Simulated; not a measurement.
# Pt: a relaxation

The task, for Pt: find the bulk's equilibrium cell.

The COD entry's cell or inner coordinates are ideal or old and differ from later refinements, so a difference from it is no clean test against experiment.

Computed with an electronic-structure code (DFT PBE+D3(BJ), scalar-relativistic, plane waves, PAW, unless a step's input says otherwise).

1 further run of the same task is left out (set aside as unsound or not needed).

**Measured values to compare with.**

From a printed reference work, textbook, for a bulk crystal of Pt at 300 K: lattice constant a 3.9239 Å.

How close the calculation comes is told below.

## Step 1: The starting structure

The structure is cubic, space group Fm-3m (No. 225). The conventional cell has a = 3.916 Å, b = 3.916 Å, c = 3.916 Å, α = 90.00°, β = 90.00°, γ = 90.00°. Pt (site symmetry m-3m) has 12 Pt at 2.77 Å as nearest neighbours.

Coordinates:

```cif
data_structure
_symmetry_space_group_name_H-M 'Fm-3m'
_symmetry_Int_Tables_number 225
_cell_length_a 3.9158
_cell_length_b 3.9158
_cell_length_c 3.9158
_cell_angle_alpha 90.000
_cell_angle_beta 90.000
_cell_angle_gamma 90.000
_cell_volume 60.04
loop_
_atom_site_label
_atom_site_type_symbol
_atom_site_symmetry_multiplicity
_atom_site_Wyckoff_symbol
_atom_site_fract_x
_atom_site_fract_y
_atom_site_fract_z
_atom_site_occupancy
Pt1 Pt 4 a 0.00000 0.00000 0.00000 1
```

The structure comes from the Crystallography Open Database.

## Step 2: Probe: one point at the start

Contents of input.yaml:

```yaml
crystal:
  lattice:
    - [0.0, 1.9579, 1.9579]
    - [1.9579, 0.0, 1.9579]
    - [1.9579, 1.9579, 0.0]
  atoms:
    - { symbol: Pt, position: [0.0, 0.0, 0.0] }
basis:
  ecutwfc: 420
kpoints:
  mp_grid: { grid: [8, 8, 8] }
hamiltonian:
  xc: pbe
  dispersion: d3bj
scf:
  occupations: { method: gaussian, width: 0.1 }
output:
  forces: true
  stress: true
  eigenvalues: true
```

Run with:

```bash
dft run input.yaml --threads 4 --pin off --max-ram 10240MiB --backend cpu --events-out ev --progress --plain --runs-dir out
```

What it wrote (excerpt; [...] marks lines left out):

```text
Warning: RAYON_NUM_THREADS=4 ignored (pool sized by the plan → 4); use --threads N
[...]
Pseudopotentials: kind: paw
Pseudopotential: Pt, paw, valence charge 18, recommended cutoff 420 eV (normal), Pt.paw
Functional definition: PBE
[...]
Crystal: 1 atoms, lattice volume = 15.011 Å³
Basis set: ecut = 420 eV, 283 PW (Γ), exchange–correlation on 40×40×40 points (8 copies of the dense FFT grid, shifted against one another)
Bands: 13, of which v1, the nominal top of the filled ones, is band 9 counted from 1 (8 counted from 0)
Symmetry: 48 space group operations
Space group: Fm-3m (ITA 225), of the structure as read, at distance tolerance 2.5e-5 Å
k-points: 29 of 512
[...]
SCF iter   1: F=—  HF=-12523.767514 eV  |F-HF|=—  |Δ(HF+E_count)|=         —  Δρ=4.31e-3  dr2=1.66e-3  ethr=1.77e-3  ⟨swp⟩=5.0  Hψ=2077  notcnv=0
[...]
SCF iter   6: F=-12523.767328 eV  HF=-12523.767328 eV  |F-HF|=1.82e-12  |Δ(HF+E_count)|=  5.33e-10  Δρ=5.82e-7  dr2=2.80e-11  ethr=3.81e-11  ⟨swp⟩=2.3  Hψ=1191  notcnv=0
[...]
SCF converged after 6 iterations
Free energy (F): -12523.767328 eV
[...]
E sigma→0 (E₀):  -12523.762935 eV
Entropy (-TS):   -0.008786 eV (-8.786 meV/atom)
Fermi energy:    23.480232 eV
[...]
--- Forces (eV/Å), atoms counted from 1 ---
  atom   1  Pt    -0.00000000    -0.00000000    -0.00000000
[...]
--- Stress (GPa, compression-positive) ---
        2.131735       0.000000       0.000000
        0.000000       2.131735       0.000000
        0.000000       0.000000       2.131735
  P = ⅓ Tr σ = 2.1317 GPa (21.317 kbar)
--- Band table (eV; the first three rows and the last of 29) ---
  k-point 0: bands = ["-75.0352", "-29.0214", "-29.0214", "-29.0214", "13.2619", "19.6884", "19.6884", "19.6884", "21.8608", "21.8608", "38.1555", "43.1199", "43.1199"]
[...]
```

It took 0.48 s on 4 threads of Intel Xeon at 2.70GHz, shared host; peak memory 0.29 GiB.

Read-out: pressure 2.1 GPa, largest force 0.00 eV/Å, gap on this mesh none (metal). The gap decides the next run's mesh: 18×18×18 points.

## Step 3: Relaxing cell and atoms

input.yaml: that of step 2 with these lines changed.

```diff
@@ -10,3 +10,3 @@
 kpoints:
-  mp_grid: { grid: [8, 8, 8] }
+  mp_grid: { grid: [18, 18, 18] }
 hamiltonian:
@@ -20 +20,10 @@
   eigenvalues: true
+  write_density: true
+  write_potential: true
+  elf: true
+  volumetric_format: npy
+relax:
+  adjacent_minimum: "off"
+  f_tol: 0.005
+  max_steps: 80
+  cell: { stress_tol: 0.05 }
```

Run with:

```bash
dft run input.yaml --threads 4 --pin off --max-ram 10240MiB --backend cpu --events-out ev --progress --plain --runs-dir out
```

What it wrote:

```text
Warning: RAYON_NUM_THREADS=4 ignored (pool sized by the plan → 4); use --threads N
Engine: dft, x86_64-unknown-linux-gnu
[... 3 set-up lines as earlier in the session ...]
  parameter kappa = 0.804
  parameter beta = 0.06672455060314922
  exchange = pbe_x(kappa = kappa, mu = beta*pi^2/3)
  correlation = pbe_c(beta = beta)
Crystal: 1 atoms, lattice volume = 15.011 Å³
Basis set: ecut = 420 eV, 283 PW (Γ), exchange–correlation on 40×40×40 points (8 copies of the dense FFT grid, shifted against one another)
Bands: 13, of which v1, the nominal top of the filled ones, is band 9 counted from 1 (8 counted from 0)
[... 2 set-up lines as earlier in the session ...]
k-points: 195 of 5832
Non-local potential: Pt, projectors of the file, l = 0: 3, l = 1: 2, l = 2: 2, l = 3: 1
PAW form: soft (Blöchl's): semilocal exchange-correlation on the pseudo side does not see the compensation charge
PAW one-centre angular grid: Pt, 590 points (default); XC on 64 Gauss nodes
Initial density: superposition of atomic densities (neutral atoms: chi_scale 0, normalization atom), corrected by the library's trained network
Initial wavefunctions: pseudopotential atomic-orbital guess
Functional: x = pbe(κ = 0.804, μ = 0.2195149727645171), c = pbe(β = 0.06672455060314922)
SCF iter   1: F=—  HF=-12523.777503 eV  |F-HF|=—  |Δ(HF+E_count)|=         —  Δρ=3.03e-3  dr2=2.07e-4  ethr=1.77e-3  ⟨swp⟩=5.0  Hψ=13960  notcnv=0
preconditioner: auto → none  [metal: Δε(μ)=0.003 eV  Ē_g=14.268 eV  σ=0.100 eV  W_gap=0.02  n_scr=8 (ndim 8)  ℏωp=30.3 eV  f_vac=0.000  D(μ)=2.11/eV (n_scr^D=26)  sad-step TF]
SCF iter   2: F=—  HF=-12523.777829 eV  |F-HF|=—  |Δ(HF+E_count)|=   3.27e-4  Δρ=1.70e-3  dr2=7.43e-5  ethr=1.15e-6  ⟨swp⟩=2.4  Hψ=5673  notcnv=0
SCF iter   3: F=—  HF=-12523.778017 eV  |F-HF|=—  |Δ(HF+E_count)|=   1.87e-4  Δρ=3.22e-4  dr2=1.52e-5  ethr=4.13e-7  ⟨swp⟩=2.0  Hψ=3533  notcnv=0
SCF iter   4: F=—  HF=-12523.778012 eV  |F-HF|=—  |Δ(HF+E_count)|=   4.43e-6  Δρ=9.81e-5  dr2=8.46e-7  ethr=8.42e-8  ⟨swp⟩=2.5  Hψ=3500  notcnv=0
iter 5 did not close the SCF: its close was put off for the readings that it lacked (scf_convergence_deferred on its scf_iter line)
SCF iter   5: F=-12523.778012 eV  HF=-12523.778012 eV  |F-HF|=1.15e-8  |Δ(HF+E_count)|=   9.83e-8  Δρ=2.51e-5  dr2=5.62e-8  ethr=4.70e-9  ⟨swp⟩=2.1  Hψ=3481  notcnv=0
SCF iter   6: F=-12523.778012 eV  HF=-12523.778012 eV  |F-HF|=8.06e-10  |Δ(HF+E_count)|=   6.89e-9  Δρ=3.59e-6  dr2=1.50e-9  ethr=3.12e-10  ⟨swp⟩=5.0  Hψ=13154  notcnv=0
SCF 1 converged in 6 iterations: F = -12523.778012 eV  dr2 = 1.50e-9
relax step   1: F+E_penalty+E_count = -12523.77801243 eV  Δ(F+E_penalty+E_count) = +0.000e0 eV  max|allowed force component| = 0.000e0 eV/Å  Δτ_max = 0.0000 Å  P = +2.746 GPa  Ω = 15.011 Å³  (6 SCF iters, dr2 threshold 1.00e-7 eV, accepted)
Crystal: 1 atoms, lattice volume = 15.411 Å³
Basis set: ecut = 420 eV, 307 PW (Γ), exchange–correlation on 40×40×40 points (8 copies of the dense FFT grid, shifted against one another)
Initial density: handed on by an earlier stage of this run
Initial wavefunctions: those handed on with the density
iter 1 solved again at ethr=1.54e-6 eV; its pass at ethr=3.10e-3 eV (dr2=2.77e-4 eV) is discarded
SCF iter   1: F=—  HF=-12523.775586 eV  |F-HF|=—  |Δ(HF+E_count)|=         —  Δρ=1.86e-3  dr2=3.44e-4  ethr=1.54e-6  ⟨swp⟩=1.4  Hψ=16808  notcnv=0
preconditioner: auto → none  [metal: Δε(μ)=0.003 eV  Ē_g=13.974 eV  σ=0.100 eV  W_gap=0.02  n_scr=8 (ndim 8)  ℏωp=29.9 eV  f_vac=0.000  D(μ)=2.20/eV (n_scr^D=26)]
SCF iter   2: F=—  HF=-12523.775533 eV  |F-HF|=—  |Δ(HF+E_count)|=   5.31e-5  Δρ=8.85e-4  dr2=3.99e-5  ethr=1.54e-6  ⟨swp⟩=2.0  Hψ=3444  notcnv=0
SCF iter   3: F=—  HF=-12523.775529 eV  |F-HF|=—  |Δ(HF+E_count)|=   3.89e-6  Δρ=3.50e-4  dr2=7.06e-6  ethr=2.22e-7  ⟨swp⟩=2.0  Hψ=4306  notcnv=0
SCF iter   4: F=-12523.775531 eV  HF=-12523.775531 eV  |F-HF|=1.30e-8  |Δ(HF+E_count)|=   1.37e-6  Δρ=2.22e-5  dr2=1.93e-8  ethr=5.56e-10  ⟨swp⟩=5.9  Hψ=14126  notcnv=0
SCF 2 converged in 4 iterations: F = -12523.775531 eV  dr2 = 1.93e-8
relax step   2: F+E_penalty+E_count = -12523.77553081 eV  Δ(F+E_penalty+E_count) = +2.482e-3 eV  max|allowed force component| = 0.000e0 eV/Å  Δτ_max = 0.0000 Å  P = -4.377 GPa  Ω = 15.411 Å³  energy of the carried Pulay correction = -1.940e-4 eV  (4 SCF iters, dr2 threshold 1.00e-7 eV, rejected (line search))
Crystal: 1 atoms, lattice volume = 15.163 Å³
iter 1 solved again at ethr=8.53e-7 eV; its pass at ethr=3.10e-3 eV (dr2=1.54e-4 eV) is discarded
SCF iter   1: F=—  HF=-12523.779203 eV  |F-HF|=—  |Δ(HF+E_count)|=         —  Δρ=1.15e-3  dr2=1.33e-4  ethr=8.53e-7  ⟨swp⟩=1.2  Hψ=16794  notcnv=0
preconditioner: auto → none  [metal: Δε(μ)=0.001 eV  Ē_g=14.146 eV  σ=0.100 eV  W_gap=0.01  n_scr=8 (ndim 8)  ℏωp=30.2 eV  f_vac=0.000  D(μ)=2.14/eV (n_scr^D=26)]
SCF iter   2: F=—  HF=-12523.779182 eV  |F-HF|=—  |Δ(HF+E_count)|=   2.05e-5  Δρ=5.40e-4  dr2=1.46e-5  ethr=7.40e-7  ⟨swp⟩=2.1  Hψ=3417  notcnv=0
SCF iter   3: F=—  HF=-12523.779180 eV  |F-HF|=—  |Δ(HF+E_count)|=   1.56e-6  Δρ=2.16e-4  dr2=2.58e-6  ethr=8.11e-8  ⟨swp⟩=2.0  Hψ=4305  notcnv=0
SCF iter   4: F=—  HF=-12523.779175 eV  |F-HF|=—  |Δ(HF+E_count)|=   5.77e-6  Δρ=1.27e-5  dr2=6.98e-9  ethr=1.43e-8  ⟨swp⟩=1.1  Hψ=2572  notcnv=0
SCF iter   5: F=—  HF=-12523.779178 eV  |F-HF|=—  |Δ(HF+E_count)|=   3.19e-6  Δρ=2.42e-6  dr2=3.01e-10  ethr=3.88e-11  ⟨swp⟩=2.0  Hψ=4207  notcnv=0
SCF iter   6: F=-12523.779178 eV  HF=-12523.779178 eV  |F-HF|=1.46e-11  |Δ(HF+E_count)|=  1.00e-10  Δρ=4.26e-7  dr2=6.79e-12  ethr=1.00e-12  ⟨swp⟩=3.5  Hψ=11392  notcnv=0
SCF 3 converged in 6 iterations: F = -12523.779178 eV  dr2 = 6.79e-12
relax step   3: F+E_penalty+E_count = -12523.77917790 eV  Δ(F+E_penalty+E_count) = -1.165e-3 eV  max|allowed force component| = 0.000e0 eV/Å  Δτ_max = 0.0000 Å  P = -0.099 GPa  Ω = 15.163 Å³  energy of the carried Pulay correction = -7.418e-5 eV  (6 SCF iters, accepted)
Crystal: 1 atoms, lattice volume = 15.157 Å³
iter 1 solved again at ethr=2.69e-10 eV; its pass at ethr=3.10e-3 eV (dr2=4.84e-8 eV) is discarded
SCF iter   1: F=—  HF=-12523.779182 eV  |F-HF|=—  |Δ(HF+E_count)|=         —  Δρ=2.46e-5  dr2=5.90e-8  ethr=2.69e-10  ⟨swp⟩=2.0  Hψ=16140  notcnv=0
preconditioner: auto → none  [metal: Δε(μ)=0.002 eV  Ē_g=14.153 eV  σ=0.100 eV  W_gap=0.01  n_scr=8 (ndim 8)  ℏωp=30.2 eV  f_vac=0.000  D(μ)=2.14/eV (n_scr^D=26)]
SCF iter   2: F=-12523.779182 eV  HF=-12523.779182 eV  |F-HF|=3.49e-10  |Δ(HF+E_count)|=   1.99e-7  Δρ=1.18e-5  dr2=6.96e-9  ethr=1.36e-10  ⟨swp⟩=4.9  Hψ=12736  notcnv=0
SCF 4 converged in 2 iterations: F = -12523.779182 eV  dr2 = 6.96e-9
relax step   4: F+E_penalty+E_count = -12523.77918216 eV  Δ(F+E_penalty+E_count) = -4.264e-6 eV  max|allowed force component| = 0.000e0 eV/Å  Δτ_max = 0.0000 Å  P = -0.002 GPa  Ω = 15.157 Å³  energy of the carried Pulay correction = -7.159e-5 eV  (2 SCF iters, dr2 threshold 2.44e-8 eV, accepted)
Initial wavefunctions: pseudopotential atomic-orbital guess (no wavefunctions were taken with the density)
iter 1 solved again at ethr=1.73e-8 eV; its pass at ethr=3.10e-3 eV (dr2=3.12e-6 eV) is discarded
SCF iter   1: F=—  HF=-12523.779247 eV  |F-HF|=—  |Δ(HF+E_count)|=         —  Δρ=8.39e-5  dr2=3.48e-8  ethr=1.73e-8  ⟨swp⟩=2.8  Hψ=20268  notcnv=0
SCF iter   2: F=—  HF=-12523.779250 eV  |F-HF|=—  |Δ(HF+E_count)|=   3.04e-6  Δρ=4.19e-5  dr2=8.58e-9  ethr=1.93e-10  ⟨swp⟩=1.3  Hψ=2859  notcnv=0
SCF iter   3: F=—  HF=-12523.779250 eV  |F-HF|=—  |Δ(HF+E_count)|=   5.41e-7  Δρ=7.72e-7  dr2=6.62e-11  ethr=4.77e-11  ⟨swp⟩=1.0  Hψ=2535  notcnv=0
SCF iter   4: F=—  HF=-12523.779250 eV  |F-HF|=—  |Δ(HF+E_count)|=  3.27e-11  Δρ=3.75e-7  dr2=1.78e-11  ethr=1.00e-12  ⟨swp⟩=5.2  Hψ=9937  notcnv=0
SCF iter   5: F=-12523.779250 eV  HF=-12523.779250 eV  |F-HF|=0.00e0  |Δ(HF+E_count)|=  5.46e-12  Δρ=1.50e-7  dr2=2.80e-12  ethr=1.00e-12  ⟨swp⟩=4.8  Hψ=8882  notcnv=0
SCF 5 converged in 5 iterations: F = -12523.779250 eV  dr2 = 2.80e-12
relax step   5: F+E_penalty+E_count = -12523.77925027 eV  Δ(F+E_penalty+E_count) = -6.811e-5 eV  max|allowed force component| = 0.000e0 eV/Å  Δτ_max = 0.0000 Å  P = -0.007 GPa  Ω = 15.157 Å³  stress off target by 6.50e-3 GPa  SCF on the basis re-selected at this cell (its energy is not comparable with the rows above)  (5 SCF iters)
basis re-selected at this cell: Δ(F+E_penalty+E_count) = -6.811e-5 eV, ΔP = -0.004 GPa vs the last step (what re-selecting the basis moved, of the pressure what is left beyond the Pulay correction that the steps carried, after the strain that the cell walked since its last selection, with what the two solves' SCF thresholds leave and, on support functions, any second-order correction that the steps lacked; it is no measure of the basis error at this ecutwfc). This SCF's stress stands 6.50e-3 GPa from its target on what of the cell is left free (relax.cell.stress_tol is 5.00e-2 GPa) and its largest allowed force component is 0.00e0 eV/Å (relax.f_tol is 5.00e-3 eV/Å): within both
SCF converged after 5 iterations
Free energy (F): -12523.779250 eV
Harris-Foulkes:  -12523.779250 eV  (|F-HF|=0.00e0)
Internal energy: -12523.768534 eV  (E = F + TS)
E sigma→0 (E₀):  -12523.773892 eV
Entropy (-TS):   -0.010716 eV (-10.716 meV/atom)
Fermi energy:    23.249654 eV
--- Per-component energies (eV) ---
  E_band       = -130.750823
  E_kinetic    = 638.178314
  E_local      = -1467.756913  (includes V_loc(G=0)·N_el)
  E_nonlocal   = 199.777177
  E_hartree    = 545.368024
  E_xc         = -262.082036
  E_vxc        = -303.256892  (∫ρ·V_xc dr)
  E_paw        = -9453.984594  (= ΣΔE_a)
  E_vpaw       = -288.428687  (= ΣTr[D̂ρ^β])
  E_aug_tail   = 0.000209  (compensation charges beyond the density's cutoff)
  E_ewald      = -2722.493326
  E_disp       = -0.775389  (pairwise vdW)
  E_smearing   = -0.010716  (= −TS)
  E_closure    = 0.000000  (closes the sum)
  Σ components = -12523.779250   (vs F -12523.779250, Δ=0.00e0)
--- Forces (eV/Å), atoms counted from 1 ---
  atom   1  Pt    -0.00000000     0.00000000     0.00000000
  max |Σ_I F_I| component: 5.75e-32 eV/Å
--- Stress (GPa, compression-positive) ---
       -0.006504      -0.000000      -0.000000
       -0.000000      -0.006504      -0.000000
       -0.000000      -0.000000      -0.006504
  P = ⅓ Tr σ = -0.0065 GPa (-0.065 kbar)
--- Band table (eV; the first three rows and the last of 195) ---
  k-point 0: bands = ["-75.2443", "-29.2421", "-29.2421", "-29.2421", "13.0716", "19.4752", "19.4752", "19.4752", "21.6181", "21.6181", "37.8786", "42.7911", "42.7911"]
  k-point 1: bands = ["-75.2433", "-29.2564", "-29.2441", "-29.2441", "13.1960", "19.4197", "19.5249", "19.5249", "21.5901", "21.5901", "38.0700", "42.1249", "42.9787"]
  k-point 2: bands = ["-75.2405", "-29.2977", "-29.2501", "-29.2501", "13.5580", "19.2771", "19.6550", "19.6550", "21.5305", "21.5305", "38.5907", "40.7305", "43.5238"]
  k-point 194: bands = ["-75.2010", "-29.5743", "-29.5283", "-29.4210", "17.5480", "18.2928", "19.1830", "21.3344", "23.7394", "30.3725", "30.7910", "32.1637", "35.2422"]
--- Relaxed structure (4 steps of the walk, 3 accepted, 1 SCFs on fresh bases) ---
  F+E_penalty+E_count = -12523.77925027 eV   max|allowed force component| = 0.000e0 eV/Å   (the final SCF, on the basis selected at the relaxed cell)
  cell:  # Å, volume = 15.1572 Å³
    - [1.1018742021136712e-33, 1.964247777176302, 1.964247777176302]
    - [1.964247777176302, 2.038148813158236e-33, 1.964247777176302]
    - [1.964247777176302, 1.964247777176302, 8.471056004688918e-34]
  atoms:
    - { symbol: Pt, position: [0.0, 0.0, 0.0] }
```

Run time: 5.7 s. Hardware: 4 threads of Intel Xeon at 2.70GHz, shared host; peak memory 0.37 GiB.

The steps of the relaxation:

```
step  energy from step 1 (eV/cell)  largest force component (eV/Å)  pressure (GPa)  volume (Å³)
   1                        0.0000                          0.0000            2.75        15.01
   2                        0.0025                          0.0000           -4.38        15.41
   3                       -0.0012                          0.0000           -0.10        15.16
   4                       -0.0012                          0.0000            0.00        15.16
   5                       -0.0012                          0.0000           -0.01        15.16
```

Step 1 is the start. Step 5 repeats the geometry before it on a plane-wave basis chosen anew for that cell, so its energy need not be comparable with the rows above. Step 2 was tried and not accepted.

Lengths and angles in the start's conventional setting:

|  | before | after | change |
| --- | --- | --- | --- |
| a (Å) | 3.916 | 3.928 | +0.3 % |
| b (Å) | 3.916 | 3.928 | +0.3 % |
| c (Å) | 3.916 | 3.928 | +0.3 % |
| volume (Å³/atom) | 15.01 | 15.16 | +1.0 % |
| shortest distance (Å) | 2.769 | 2.778 | +0.3 % |
| space group (0.01 Å) | Fm-3m | Fm-3m | same |

Forces and stress were held to the start's 48 operations: a distortion of lower symmetry was not tested.

The maps below are laid out on this run's own conventional cell (a, b, c = 3.928, 3.928, 3.928 Å).

Density in a lattice plane of the grid's cell (edges 3.93 and 3.93 Å, at 0.000 of the third edge), which holds Pt.

Values in e/Å³, 12 rows by 12 columns:
```
 9.70  7.39  3.14  0.70  0.29  0.18  0.16  0.18  0.29  0.70  3.15  7.39
 4.49  3.14  1.27  0.47  0.31  0.29  0.30  0.29  0.31  0.47  1.27  3.15
 0.89  0.70  0.47  0.38  0.47  0.70  0.89  0.70  0.47  0.37  0.47  0.70
 0.30  0.29  0.31  0.47  1.27  3.14  4.49  3.15  1.27  0.47  0.31  0.29
 0.16  0.18  0.29  0.70  3.14  7.39  9.70  7.39  3.15  0.70  0.29  0.18
 0.14  0.16  0.30  0.89  4.49  9.70 11.95  9.70  4.49  0.89  0.30  0.16
 0.16  0.18  0.29  0.70  3.15  7.39  9.70  7.39  3.14  0.70  0.29  0.18
 0.30  0.29  0.31  0.47  1.27  3.15  4.49  3.14  1.27  0.47  0.31  0.29
 0.89  0.70  0.47  0.37  0.47  0.70  0.89  0.70  0.47  0.38  0.47  0.70
 4.49  3.15  1.27  0.47  0.31  0.29  0.30  0.29  0.31  0.47  1.27  3.14
 9.70  7.39  3.15  0.70  0.29  0.18  0.16  0.18  0.29  0.70  3.14  7.39
11.95  9.70  4.49  0.89  0.30  0.16  0.14  0.16  0.30  0.89  4.49  9.70
```
Columns run along the first of these edges and rows up along the second, over one cell in 12 and 12 even steps from the bottom left corner. Atoms in the plane (fractional): Pt at (0.00, 0.00), Pt at (0.50, 0.50).

ELF in the same plane.

Ten even steps from '0' (0.12) to '9' (0.68):
```
999986321100000112368999
999864321100000112346899
998653222111111122235689
765432222222222222223456
443222222234443222222234
222222223456765432222222
111122235689998653222111
000112346899999864321100
000112368999999986321100
000112468999999986421100
000112368999999986321100
000112346899999864321100
111122235689998653222111
222222223456765432222222
443222222234443222222234
765432222222222222223456
998653222111111122235689
999864321100000112346899
999986321100000112368999
999986421100000112468999
```
Columns run along the first of these edges and rows up along the second, over one cell in 24 and 20 even steps from the bottom left corner. Atoms in the plane (fractional): Pt at (0.00, 0.00), Pt at (0.50, 0.50).

Both are smooth fields of the valence electrons: close to the nuclei they are not physical.

## Step 4: What came out

| quantity | value |
| --- | --- |
| bulk: relaxed cell (conventional) | a = 3.928 Å, b = 3.928 Å, c = 3.928 Å, α = 90.00°, β = 90.00°, γ = 90.00° |
| bulk: space group (0.01 Å) | Fm-3m (No. 225) |
| bulk: volume | 15.16 Å³/atom |

**Reading.** Relaxation raised the bulk's volume by 1.0 %. Measured lattice constant a of Pt: 3.9239 Å (300 K; a printed reference work, textbook). This calculation gives 3.928 Å (+0.1 %). That is the cell relaxed with PBE+D3(BJ), without thermal expansion or zero-point motion. Spin-orbit coupling is left out for Pt.
